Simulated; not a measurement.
# Re (hcp): from the first guess to the electronic structure

What volume does Re (hcp) take, and is it a metal or an insulator at this level? The pressure is brought towards zero step by step, and the electronic structure follows.

Program: an electronic-structure code. Level of theory: DFT PBEsol, scalar-relativistic, plane waves, PAW. These are calculated values, not measurements.

## (1) The structure to begin with

It takes space group P6_3/mmc (No. 194, hexagonal). The conventional cell has a = 2.760 Å, b = 2.760 Å, c = 4.457 Å, α = 90.00°, β = 90.00°, γ = 120.00°. Around Re (site symmetry -6m2) lie 12 Re at 2.74 to 2.76 Å.

As a file:

```cif
data_structure
_symmetry_space_group_name_H-M 'P6_3/mmc'
_symmetry_Int_Tables_number 194
_cell_length_a 2.7600
_cell_length_b 2.7600
_cell_length_c 4.4574
_cell_angle_alpha 90.000
_cell_angle_beta 90.000
_cell_angle_gamma 120.000
_cell_volume 29.41
loop_
_atom_site_label
_atom_site_type_symbol
_atom_site_symmetry_multiplicity
_atom_site_Wyckoff_symbol
_atom_site_fract_x
_atom_site_fract_y
_atom_site_fract_z
_atom_site_occupancy
Re1 Re 2 d 0.33333 0.66667 0.75000 1
```

## (2) Relaxing cell and atoms

input.yaml

```yaml
crystal:
  lattice:
    - [2.76, 0.0, 0.0]
    - [-1.38, 2.3902301144, 0.0]
    - [0.0, 0.0, 4.4574]
  atoms:
    - { symbol: Re, position: [0.3333333333, 0.6666666667, 0.75] }
    - { symbol: Re, position: [0.6666666667, 0.3333333333, 0.25] }
basis:
  ecutwfc: 420
  ecutrho_ratio: 4
kpoints:
  mp_grid: { grid: [18, 18, 10] }
hamiltonian:
  xc: pbesol
scf:
  occupations: { method: gaussian, width: 0.05 }
output:
  forces: true
  stress: true
  eigenvalues: true
relax:
  f_tol: 0.01
  max_steps: 60
  cell: { stress_tol: 0.15 }
```

The runs that follow: Bands and density of states at the final cell.

What does the calculation give? Wanted: space group; conventional cell; volume; pressure; gap; states at the Fermi level.

As calculated:

| quantity | value |
| --- | --- |
| space group | P6_3/mmc (No. 194) |
| conventional cell | a = 2.750 Å, b = 2.750 Å, c = 4.445 Å, α = 90.00°, β = 90.00°, γ = 120.00° |
| volume | 14.553 Å³/atom |
| pressure | 0.00 GPa |
| gap | none (metal) |
| states at the Fermi level | 1.4 per eV per cell |

In words: Over the one relaxation shown the cell moved from 14.70 to 14.55 Å³/atom, a change of -1.0 %, where the pressure is zero within 0.01 GPa. It comes out metallic; the largest share of the states at the Fermi level is Re 5d (94 % of the projected weight). Against the measured lattice constant a of Re, 2.761 Å (300 K; quoted in “Structural evolution of Re (0001) thin films grown on Nb (110) surfaces by molecular beam epitaxy”, 2010, arxiv:1008.4577), the calculated 2.750 Å is off by -0.4 %. The calculation is for 0 K without zero-point motion. Measured lattice constant c of Re: 4.46 Å (a printed reference work, textbook). This calculation gives 4.445 Å (-0.3 %). Spin–orbit coupling is left out, though the cell holds Re; in elements this heavy it can shift levels and gaps by tenths of an eV.

**Sources of the measured values.**

Rhenium (hcp, $P6_3/mmc$): measured values

The ambient volume is $14.733$ Å$^3$ per atom, an X-ray value quoted from earlier work [1]. Thermal expansion and zero-point motion make it larger than the static volume, by roughly half a percent.

Photoemission with Mg K$\alpha$ radiation on elemental Re puts the $4f_{7/2}$ and $4f_{5/2}$ levels at binding energies of $39.8$ and $42.2$ eV, a spin-orbit splitting of $2.4$ eV [3]. The $4f_{7/2}$ energy is roughly half an electronvolt below the usual value for the metal. Core-hole relaxation affects both binding energies but largely cancels in the splitting, which is the better quantity to compare with ground-state eigenvalues.

Room-temperature diffraction in a diamond anvil cell to $414$ GPa, without a pressure medium and on a platinum pressure scale, gives $K_0 = 374 \pm 17$ GPa and $K_0' = 4.5 \pm 0.2$ [1]. These come from a Vinet fit with the ambient volume fixed at the value above, and are best compared as a pair.

In commercial powder at room temperature, the fitted centre of the $L_3$ white line is $10538.2 \pm 0.1$ eV, on an energy scale calibrated with elemental Re [2]. It marks the peak, not the absorption onset.

Magnetisation of unannealed powder shows type-I superconductivity at $2.5$ K [4]. This is doubtful as an intrinsic value: well-annealed rhenium usually gives about $1.7$ K, and the transition varies with preparation and shear strain [4].

Sources

[1] "Exploring toroidal anvil profiles for larger sample volumes above 4 Mbar" (2024, doi:10.1038/s41598-024-61861-2)
[2] "Spin-Orbit Coupling in Iridium-Based 5d Compounds Probed by X-ray Absorption Spectroscopy" (2012, arXiv:1205.6540)
[3] "Electronic structure of the Mo$_{1-x}$Re$_x$ alloys studied through resonant photoemission spectroscopy" (2018, arXiv:1801.05087)
[4] "Emergent superconductivity by Re doping in type -II Weyl semimetal NiTe2" (2020, arXiv:2009.08690)

“Structural evolution of Re (0001) thin films grown on Nb (110) surfaces by molecular beam epitaxy”, 2010, arxiv:1008.4577 quotes, for a bulk crystal of Re at 300 K: lattice constant a 2.761 Å.

A printed reference work, textbook reports, for a bulk crystal of Re: lattice constant c 4.46 Å.
